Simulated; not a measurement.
**HgTe (F-43m): the volume at zero pressure**

Where does the pressure of HgTe (F-43m) vanish?

Program: an electronic-structure code. Level of theory: DFT r²SCAN, scalar-relativistic, plane waves, PAW. These are calculated values, not measurements.

The runs add the D3(BJ) dispersion term to the functional named.

**Experimental background.**

All values refer to zinc-blende HgTe, a semimetal with inverted band order.

Terahertz cyclotron resonance, measured in transmission at 40 K on epitaxial films between $\mathrm{Cd_{0.6}Hg_{0.4}Te}$ layers, gives masses of surface states, not of bulk band edges. For the bottom surface they are $0.043\,m_0$ in a partially relaxed 200 nm (013) film, $0.038\,m_0$ in a fully strained 80 nm (013) film and $0.030\,m_0$ in a fully strained 80 nm (001) film [1]. The top surface of the 200 nm film gives $0.031\,m_0$ [1]. Because the mass of a linearly dispersing state grows with the Fermi energy, differing carrier densities may explain part of this spread.

Magnetotransport and capacitance at 0.2 K on a 200 nm (013) film, strained to about 60% of full matching with CdTe, lead to an indirect bulk gap of about 3 meV, a rough estimate scaled from the gap of fully strained films [5]. This gap is a product of strain; unstrained cubic HgTe has none, since the $\Gamma_8$ states are degenerate at the zone centre.

Angle-resolved photoemission on a strained (001) film on CdTe places the conduction-band bottom about 50 meV below the Fermi level at room temperature, whereas at 40 K the band is not seen below that level [4]. The energy is therefore a band position relative to a temperature-dependent Fermi level, not a gap. The Hg $5d_{5/2}$ level has a total width of about 1 eV, which the source, supported by theory, takes as evidence of marked $p$–$d$ hybridization [4].

For the band edges at $\Gamma$, experimental values quoted from earlier work are $E(\Gamma_6)-E(\Gamma_8)=-0.29$ and $-0.30$ eV, and a spin-orbit splitting $E(\Gamma_8)-E(\Gamma_7)=0.91$ eV [2], [3]. This splitting is smaller than the value of roughly 1.1 eV that is common in band models. Warming raises $\Gamma_6$ relative to $\Gamma_8$, so the inversion weakens with temperature and a static calculation is best compared with low-temperature data.

Raman spectroscopy, also quoted from earlier work, puts the zone-centre transverse optical mode at $116\ \mathrm{cm^{-1}}$ [2], [3]. The quoted experimental elastic constants are $C_{11}=59.7$, $C_{12}=41.5$ and $C_{44}=22.6$ GPa [2], [3]; the first two lie above the commonly tabulated room-temperature values of roughly 54 and 37 GPa.

Thermopower measurements at 290 K on an n-type sintered polycrystal with $3.5\times10^{17}$ carriers per $\mathrm{cm^3}$ give $-136\ \mathrm{\mu V/K}$, against $-91\ \mathrm{\mu V/K}$ quoted for a p-type sample [2], [3]. Before annealing, the sintered disk had a density of $7.98\pm0.17\ \mathrm{g/cm^3}$, slightly below the fully dense value [2], [3]; it is not a precise test of the cell volume.

Sources

[1] "Cyclotron resonance induced photogalvanic effect in surface states of 200 nm thick strained HgTe films" (2019, arXiv:1902.02972)
[2] "Semi-metals as potential thermoelectric materials: case of HgTe" (2018, arXiv:1801.04324)
[3] "Semi-metals as potential thermoelectric materials" (2018, doi:10.1038/s41598-018-28043-3)
[4] "Topological band inversion in HgTe(001): surface and bulk signatures from photoemission" (2022, arXiv:2212.05425)
[5] "Topological surface states in thick partially relaxed HgTe film" (2018, arXiv:1811.03385)

Compared below:

A printed reference work, data compilation reports, for a bulk crystal of HgTe at 300 K: lattice constant a 6.4623 Å.

How close the calculation comes is told below.

## 1. Starting point

The structure is cubic, space group F-43m (No. 216). The conventional cell has a = 6.429 Å, b = 6.429 Å, c = 6.429 Å, α = 90.00°, β = 90.00°, γ = 90.00°. Around Hg (site symmetry -43m) lie 4 Te at 2.78 Å. Te (site symmetry -43m) is surrounded by 4 Hg at 2.78 Å.

As a file:

```xyz
2
Lattice="0.0000 3.2145 3.2145 3.2145 0.0000 3.2145 3.2145 3.2145 0.0000" Properties=species:S:1:pos:R:3 pbc="T T T"
Hg    0.0000    0.0000    0.0000
Te    1.6073    1.6073    1.6073
```

## 2. First run, at the start cell

The input, input.yaml:

```yaml
crystal:
  lattice:
    - [0.0, 3.2145, 3.2145]
    - [3.2145, 0.0, 3.2145]
    - [3.2145, 3.2145, 0.0]
  atoms:
    - { symbol: Hg, position: [0.0, 0.0, 0.0] }
    - { symbol: Te, position: [0.25, 0.25, 0.25] }
basis:
  ecutwfc: 420
  ecutrho_ratio: 4
kpoints:
  mp_grid: { grid: [6, 6, 6] }
hamiltonian:
  xc: pbe
  dispersion: d3bj
scf:
  occupations: { method: gaussian, width: 0.05 }
output:
  forces: true
  stress: true
  eigenvalues: true
```

On the command line:

```bash
$ dft run input.yaml --threads 1 --pin off --max-ram 2560MiB --backend cpu --events-out ev --progress --plain --runs-dir out
```

What it wrote, cut to the lines that bear on the results:

```text
Warning: RAYON_NUM_THREADS=1 ignored (pool sized by the plan → 1); use --threads N
[...]
Pseudopotentials: kind: paw
Pseudopotential: Hg, paw, valence charge 20, recommended cutoff 420 eV (normal), Hg.paw
Pseudopotential: Te, paw, valence charge 16, recommended cutoff 420 eV (normal), Te.paw
Functional definition: PBE
[...]
Crystal: 2 atoms, lattice volume = 66.431 Å³
Basis set: ecut = 420 eV, 1291 PW (Γ), exchange–correlation on 64×64×64 points (8 copies of the dense FFT grid, shifted against one another)
Bands: 22, of which v1, the nominal top of the filled ones, is band 18 counted from 1 (17 counted from 0)
Symmetry: 24 space group operations
Space group: F-43m (ITA 216), of the structure as read, at distance tolerance 4.1e-5 Å
k-points: 16 of 216 (time reversal used)
[...]
SCF iter   1: F=—  HF=-20794.380418 eV  |F-HF|=—  |Δ(HF+E_count)|=         —  Δρ=1.04e-3  dr2=1.46e-3  ethr=1.77e-3  ⟨swp⟩=6.2  Hψ=1669  notcnv=0
[...]
SCF iter   6: F=-20794.380445 eV  HF=-20794.380445 eV  |F-HF|=5.18e-8  |Δ(HF+E_count)|=   1.25e-6  Δρ=4.59e-6  dr2=1.47e-8  ethr=2.78e-10  ⟨swp⟩=7.0  Hψ=1584  notcnv=0
[...]
SCF converged after 6 iterations
Free energy (F): -20794.380445 eV
[...]
E sigma→0 (E₀):  -20794.380267 eV
Entropy (-TS):   -0.000357 eV (-0.179 meV/atom)
Fermi energy:    9.023241 eV
[...]
--- Forces (eV/Å), atoms counted from 1 ---
  atom   1  Hg     0.00000000    -0.00000000    -0.00000000
  atom   2  Te    -0.00000000     0.00000000     0.00000000
[...]
--- Stress (GPa, compression-positive) ---
        2.545468      -0.000000      -0.000000
       -0.000000       2.545468       0.000000
       -0.000000       0.000000       2.545468
  P = ⅓ Tr σ = 2.5455 GPa (25.455 kbar)
--- Band table (eV; the first three rows and the last of 16) ---
  k-point 0: bands = ["-105.9675", "-54.4257", "-54.4257", "-54.4257", "-27.7704", "-27.7704", "-27.7704", "-27.7617", "-27.7617", "-3.0954", "1.5576", "1.5576", "1.5576", "2.1071", "2.1071", "8.3270", "9.0080", "9.0080", "9.0080", "13.2228", "13.2228", "13.2228"]
[...]
```

It took 0.89 s on 1 thread of AMD EPYC 9R45 (Zen 5), shared host; peak memory 0.36 GiB.

Read off: volume 33.215 Å³/atom, pressure 2.55 GPa, a metal on this mesh.

## 3. A new volume, run 2

input.yaml: that of step 2 with these lines changed.

```diff
@@ -2,5 +2,5 @@
   lattice:
-    - [0.0, 3.2145, 3.2145]
-    - [3.2145, 0.0, 3.2145]
-    - [3.2145, 3.2145, 0.0]
+    - [0.0, 3.2325812274, 3.2325812274]
+    - [3.2325812274, 0.0, 3.2325812274]
+    - [3.2325812274, 3.2325812274, 0.0]
   atoms:
```

On the command line:

```bash
$ dft run input.yaml --threads 1 --pin off --max-ram 2560MiB --backend cpu --events-out ev --progress --plain --runs-dir out
```

What it wrote, cut to the lines that bear on the results:

```text
Warning: RAYON_NUM_THREADS=1 ignored (pool sized by the plan → 1); use --threads N
[...]
[... 4 set-up lines as earlier in the session ...]
[...]
Crystal: 2 atoms, lattice volume = 67.558 Å³
Basis set: ecut = 420 eV, 1363 PW (Γ), exchange–correlation on 64×64×64 points (8 copies of the dense FFT grid, shifted against one another)
Bands: 22, of which v1, the nominal top of the filled ones, is band 18 counted from 1 (17 counted from 0)
[... 2 set-up lines as earlier in the session ...]
k-points: 16 of 216 (time reversal used)
[...]
SCF iter   1: F=—  HF=-20794.395258 eV  |F-HF|=—  |Δ(HF+E_count)|=         —  Δρ=1.05e-3  dr2=1.55e-3  ethr=1.77e-3  ⟨swp⟩=6.1  Hψ=1664  notcnv=0
[...]
SCF iter   6: F=-20794.395333 eV  HF=-20794.395333 eV  |F-HF|=6.41e-8  |Δ(HF+E_count)|=   1.50e-6  Δρ=4.97e-6  dr2=1.72e-8  ethr=2.78e-10  ⟨swp⟩=7.1  Hψ=1608  notcnv=0
[...]
SCF converged after 6 iterations
Free energy (F): -20794.395333 eV
[...]
E sigma→0 (E₀):  -20794.395154 eV
Entropy (-TS):   -0.000357 eV (-0.179 meV/atom)
Fermi energy:    8.747526 eV
[...]
--- Forces (eV/Å), atoms counted from 1 ---
  atom   1  Hg     0.00000000     0.00000000     0.00000000
  atom   2  Te    -0.00000000     0.00000000     0.00000000
[...]
--- Stress (GPa, compression-positive) ---
        1.698225       0.000000      -0.000000
       -0.000000       1.698225       0.000000
       -0.000000       0.000000       1.698225
  P = ⅓ Tr σ = 1.6982 GPa (16.982 kbar)
--- Band table (eV; the first three rows and the last of 16) ---
  k-point 0: bands = ["-106.1695", "-54.6273", "-54.6273", "-54.6273", "-27.9929", "-27.9929", "-27.9929", "-27.9849", "-27.9849", "-3.2477", "1.3821", "1.3821", "1.3821", "1.9110", "1.9110", "8.0103", "8.7323", "8.7323", "8.7323", "12.9780", "12.9780", "12.9780"]
[...]
```

Wall time 0.9 s (1 thread of AMD EPYC 9R45 (Zen 5), shared host); peak memory 0.37 GiB.

Read off: volume 33.779 Å³/atom, pressure 1.70 GPa, no gap.

## 4. Volume adjusted, run 3

input.yaml: that of step 3 with these lines changed.

```diff
@@ -2,5 +2,5 @@
   lattice:
-    - [0.0, 3.2325812274, 3.2325812274]
-    - [3.2325812274, 0.0, 3.2325812274]
-    - [3.2325812274, 3.2325812274, 0.0]
+    - [0.0, 3.2739307481, 3.2739307481]
+    - [3.2739307481, 0.0, 3.2739307481]
+    - [3.2739307481, 3.2739307481, 0.0]
   atoms:
```

On the command line:

```bash
$ dft run input.yaml --threads 1 --pin off --max-ram 2560MiB --backend cpu --events-out ev --progress --plain --runs-dir out
```

What it wrote, cut to the lines that bear on the results:

```text
Warning: RAYON_NUM_THREADS=1 ignored (pool sized by the plan → 1); use --threads N
[...]
[... 4 set-up lines as earlier in the session ...]
[...]
Crystal: 2 atoms, lattice volume = 70.184 Å³
Basis set: ecut = 420 eV, 1363 PW (Γ), exchange–correlation on 64×64×64 points (8 copies of the dense FFT grid, shifted against one another)
Bands: 22, of which v1, the nominal top of the filled ones, is band 18 counted from 1 (17 counted from 0)
[... 2 set-up lines as earlier in the session ...]
k-points: 16 of 216 (time reversal used)
[...]
SCF iter   1: F=—  HF=-20794.408713 eV  |F-HF|=—  |Δ(HF+E_count)|=         —  Δρ=1.06e-3  dr2=1.72e-3  ethr=1.77e-3  ⟨swp⟩=6.1  Hψ=1670  notcnv=0
[...]
SCF iter   6: F=-20794.408925 eV  HF=-20794.408925 eV  |F-HF|=3.71e-8  |Δ(HF+E_count)|=   1.38e-6  Δρ=2.84e-6  dr2=7.19e-9  ethr=2.78e-10  ⟨swp⟩=7.1  Hψ=1584  notcnv=0
[...]
SCF converged after 6 iterations
Free energy (F): -20794.408925 eV
[...]
E sigma→0 (E₀):  -20794.408747 eV
Entropy (-TS):   -0.000357 eV (-0.179 meV/atom)
Fermi energy:    8.142419 eV
[...]
--- Forces (eV/Å), atoms counted from 1 ---
  atom   1  Hg     0.00000000    -0.00000000     0.00000000
  atom   2  Te    -0.00000000     0.00000000     0.00000000
[...]
--- Stress (GPa, compression-positive) ---
        0.021546      -0.000000      -0.000000
       -0.000000       0.021546       0.000000
       -0.000000       0.000000       0.021546
  P = ⅓ Tr σ = 0.0215 GPa (0.215 kbar)
--- Band table (eV; the first three rows and the last of 16) ---
  k-point 0: bands = ["-106.6168", "-55.0738", "-55.0738", "-55.0738", "-28.4841", "-28.4841", "-28.4841", "-28.4776", "-28.4776", "-3.5863", "0.9921", "0.9921", "0.9921", "1.4759", "1.4759", "7.3152", "8.1272", "8.1272", "8.1272", "12.4386", "12.4386", "12.4386"]
[...]
```

It took 0.94 s on 1 thread of AMD EPYC 9R45 (Zen 5), shared host; peak memory 0.37 GiB.

In short: volume 35.092 Å³/atom, pressure 0.02 GPa, metallic.

## 5. Another level, run 4

input.yaml: that of step 4 with these lines changed.

```diff
@@ -9,8 +9,8 @@
 basis:
-  ecutwfc: 420
+  ecutwfc: 500
   ecutrho_ratio: 4
 kpoints:
-  mp_grid: { grid: [6, 6, 6] }
+  mp_grid: { grid: [10, 10, 10] }
 hamiltonian:
-  xc: pbe
+  xc: r2scan
   dispersion: d3bj
```

On the command line:

```bash
$ dft run input.yaml --threads 1 --pin off --max-ram 2560MiB --backend cpu --events-out ev --progress --plain --runs-dir out
```

What it wrote, cut to the lines that bear on the results:

```text
Warning: the engine holds no damping parameters fitted to this dispersion correction and functional, so the run takes those fitted to r2scan beside the three-body term, which d3bj leaves out (hamiltonian.dispersion, under Limitations)
Warning: RAYON_NUM_THREADS=1 ignored (pool sized by the plan → 1); use --threads N
[...]
[... 1 set-up line as earlier in the session ...]
Pseudopotential: Hg, paw, valence charge 20, recommended cutoff 500 eV (meta_gga), Hg.paw
Pseudopotential: Te, paw, valence charge 16, recommended cutoff 500 eV (meta_gga), Te.paw
Functional definition: r2SCAN
[...]
Crystal: 2 atoms, lattice volume = 70.184 Å³
Basis set: ecut = 500 eV, 1807 PW (Γ), exchange–correlation on 144×144×144 points (64 copies of the dense FFT grid, shifted against one another)
Bands: 22, of which v1, the nominal top of the filled ones, is band 18 counted from 1 (17 counted from 0)
[... 2 set-up lines as earlier in the session ...]
k-points: 47 of 1000 (time reversal used)
[...]
SCF iter   1: F=—  HF=-20823.379857 eV  |F-HF|=—  |Δ(HF+E_count)|=         —  Δρ=5.93e-3  dr2=2.10e-2  dr2_τ=1.55e-2  ethr=1.77e-3  ⟨swp⟩=6.1  Hψ=4942  notcnv=0
[...]
SCF iter   6: F=-20823.379593 eV  HF=-20823.379593 eV  |F-HF|=1.93e-8  |Δ(HF+E_count)|=   3.14e-7  Δρ=9.81e-6  dr2=2.46e-8  dr2_τ=4.21e-9  ethr=2.78e-10  ⟨swp⟩=7.0  Hψ=4660  notcnv=0
[...]
SCF converged after 6 iterations
Free energy (F): -20823.379593 eV
[...]
E sigma→0 (E₀):  -20823.379554 eV
Entropy (-TS):   -0.000078 eV (-0.039 meV/atom)
Fermi energy:    7.898050 eV
[...]
--- Forces (eV/Å), atoms counted from 1 ---
  atom   1  Hg     0.00000000    -0.00000000    -0.00000000
  atom   2  Te    -0.00000000     0.00000000     0.00000000
[...]
--- Stress (GPa, compression-positive) ---
       -0.306039      -0.000000       0.000000
        0.000000      -0.306039       0.000000
       -0.000000       0.000000      -0.306039
  P = ⅓ Tr σ = -0.3060 GPa (-3.060 kbar)
--- Band table (eV; the first three rows and the last of 47) ---
[... band rows left out ...]
[...]
```

Run time: 5.3 s. Hardware: 1 thread of AMD EPYC 9R45 (Zen 5), shared host; peak memory 0.63 GiB.

Read off: volume 35.092 Å³/atom, pressure -0.31 GPa, no gap.

## 6. A new volume, run 5

input.yaml: that of step 5 with these lines changed.

```diff
@@ -2,5 +2,5 @@
   lattice:
-    - [0.0, 3.2739307481, 3.2739307481]
-    - [3.2739307481, 0.0, 3.2739307481]
-    - [3.2739307481, 3.2739307481, 0.0]
+    - [0.0, 3.2695596738, 3.2695596738]
+    - [3.2695596738, 0.0, 3.2695596738]
+    - [3.2695596738, 3.2695596738, 0.0]
   atoms:
```

On the command line:

```bash
$ dft run input.yaml --threads 1 --pin off --max-ram 2560MiB --backend cpu --events-out ev --progress --plain --runs-dir out
```

What it wrote, cut to the lines that bear on the results:

```text
Warning: the engine holds no damping parameters fitted to this dispersion correction and functional, so the run takes those fitted to r2scan beside the three-body term, which d3bj leaves out (hamiltonian.dispersion, under Limitations)
Warning: RAYON_NUM_THREADS=1 ignored (pool sized by the plan → 1); use --threads N
[...]
[... 4 set-up lines as earlier in the session ...]
[...]
Crystal: 2 atoms, lattice volume = 69.903 Å³
Basis set: ecut = 500 eV, 1807 PW (Γ), exchange–correlation on 144×144×144 points (64 copies of the dense FFT grid, shifted against one another)
Bands: 22, of which v1, the nominal top of the filled ones, is band 18 counted from 1 (17 counted from 0)
[... 2 set-up lines as earlier in the session ...]
k-points: 47 of 1000 (time reversal used)
[...]
SCF iter   1: F=—  HF=-20823.380188 eV  |F-HF|=—  |Δ(HF+E_count)|=         —  Δρ=5.94e-3  dr2=2.09e-2  dr2_τ=1.55e-2  ethr=1.77e-3  ⟨swp⟩=6.1  Hψ=4944  notcnv=0
[...]
SCF iter   6: F=-20823.379977 eV  HF=-20823.379977 eV  |F-HF|=1.92e-8  |Δ(HF+E_count)|=   3.15e-7  Δρ=9.81e-6  dr2=2.46e-8  dr2_τ=4.21e-9  ethr=2.78e-10  ⟨swp⟩=7.0  Hψ=4696  notcnv=0
[...]
SCF converged after 6 iterations
Free energy (F): -20823.379977 eV
[...]
E sigma→0 (E₀):  -20823.379938 eV
Entropy (-TS):   -0.000078 eV (-0.039 meV/atom)
Fermi energy:    7.960942 eV
[...]
--- Forces (eV/Å), atoms counted from 1 ---
  atom   1  Hg     0.00000000     0.00000000     0.00000000
  atom   2  Te    -0.00000000     0.00000000     0.00000000
[...]
--- Stress (GPa, compression-positive) ---
       -0.139909       0.000000      -0.000000
       -0.000000      -0.139909       0.000000
       -0.000000       0.000000      -0.139909
  P = ⅓ Tr σ = -0.1399 GPa (-1.399 kbar)
--- Band table (eV; the first three rows and the last of 47) ---
[... band rows left out ...]
[...]
```

Run time: 5.3 s. Hardware: 1 thread of AMD EPYC 9R45 (Zen 5), shared host; peak memory 0.64 GiB.

Read off: volume 34.952 Å³/atom, pressure -0.14 GPa, a metal on this mesh.

## 7. Volume adjusted, run 6

input.yaml: that of step 6 with these lines changed.

```diff
@@ -2,5 +2,5 @@
   lattice:
-    - [0.0, 3.2695596738, 3.2695596738]
-    - [3.2695596738, 0.0, 3.2695596738]
-    - [3.2695596738, 3.2695596738, 0.0]
+    - [0.0, 3.2659431053, 3.2659431053]
+    - [3.2659431053, 0.0, 3.2659431053]
+    - [3.2659431053, 3.2659431053, 0.0]
   atoms:
```

On the command line:

```bash
$ dft run input.yaml --threads 1 --pin off --max-ram 2560MiB --backend cpu --events-out ev --progress --plain --runs-dir out
```

What it wrote, cut to the lines that bear on the results:

```text
Warning: the engine holds no damping parameters fitted to this dispersion correction and functional, so the run takes those fitted to r2scan beside the three-body term, which d3bj leaves out (hamiltonian.dispersion, under Limitations)
Warning: RAYON_NUM_THREADS=1 ignored (pool sized by the plan → 1); use --threads N
[...]
[... 4 set-up lines as earlier in the session ...]
[...]
Crystal: 2 atoms, lattice volume = 69.672 Å³
Basis set: ecut = 500 eV, 1807 PW (Γ), exchange–correlation on 144×144×144 points (64 copies of the dense FFT grid, shifted against one another)
Bands: 22, of which v1, the nominal top of the filled ones, is band 18 counted from 1 (17 counted from 0)
[... 2 set-up lines as earlier in the session ...]
k-points: 47 of 1000 (time reversal used)
[...]
SCF iter   1: F=—  HF=-20823.380267 eV  |F-HF|=—  |Δ(HF+E_count)|=         —  Δρ=5.94e-3  dr2=2.09e-2  dr2_τ=1.55e-2  ethr=1.77e-3  ⟨swp⟩=6.1  Hψ=4942  notcnv=0
[...]
SCF iter   6: F=-20823.380080 eV  HF=-20823.380080 eV  |F-HF|=2.01e-8  |Δ(HF+E_count)|=   3.29e-7  Δρ=1.00e-5  dr2=2.55e-8  dr2_τ=4.45e-9  ethr=2.78e-10  ⟨swp⟩=7.0  Hψ=4719  notcnv=0
[...]
SCF converged after 6 iterations
Free energy (F): -20823.380080 eV
[...]
E sigma→0 (E₀):  -20823.380041 eV
Entropy (-TS):   -0.000078 eV (-0.039 meV/atom)
Fermi energy:    8.013267 eV
[...]
--- Forces (eV/Å), atoms counted from 1 ---
  atom   1  Hg     0.00000000    -0.00000000    -0.00000000
  atom   2  Te    -0.00000000     0.00000000     0.00000000
[...]
--- Stress (GPa, compression-positive) ---
        0.000337       0.000000      -0.000000
        0.000000       0.000337       0.000000
        0.000000       0.000000       0.000337
  P = ⅓ Tr σ = 0.0003 GPa (0.003 kbar)
--- Band table (eV; the first three rows and the last of 47) ---
[... band rows left out ...]
[...]
```

Run time: 5.4 s. Hardware: 1 thread of AMD EPYC 9R45 (Zen 5), shared host; peak memory 0.64 GiB.

Read off: volume 34.836 Å³/atom, pressure 0.00 GPa, metallic.

## 8. The runs together

| run | functional | volume (Å³/atom) | pressure (GPa) | energy from the first of its functional (meV/atom) | k mesh |
| --- | --- | --- | --- | --- | --- |
| 1 | PBE | 33.215 | 2.55 | 0.0 | 6×6×6 |
| 2 | PBE | 33.779 | 1.70 | -7.4 | 6×6×6 |
| 3 | PBE | 35.092 | 0.02 | -14.2 | 6×6×6 |
| 4 | r2SCAN | 35.092 | -0.31 | 0.0 | 10×10×10 |
| 5 | r2SCAN | 34.952 | -0.14 | -0.2 | 10×10×10 |
| 6 | r2SCAN | 34.836 | 0.00 | -0.2 | 10×10×10 |

The functional changes along the chain: a cheaper one finds the volume first.

## 9. What came out

```
         quantity                                                                      value
           volume                                                             34.836 Å³/atom
         pressure                                                                   0.00 GPa
conventional cell  a = 6.532 Å, b = 6.532 Å, c = 6.532 Å, α = 90.00°, β = 90.00°, γ = 90.00°
  gap on the mesh                                                               none (metal)
```

What this shows: The volume went from 33.22 to 34.84 Å³/atom (+4.9 %), where 0.00 GPa is left. Measured lattice constant a of HgTe: 6.4623 Å (300 K; a printed reference work, data compilation). This calculation gives 6.532 Å (+1.1 %). The calculation has no thermal expansion or zero-point motion. Spin–orbit coupling is left out, though the cell holds Hg; in elements this heavy it can shift levels and gaps by tenths of an eV.
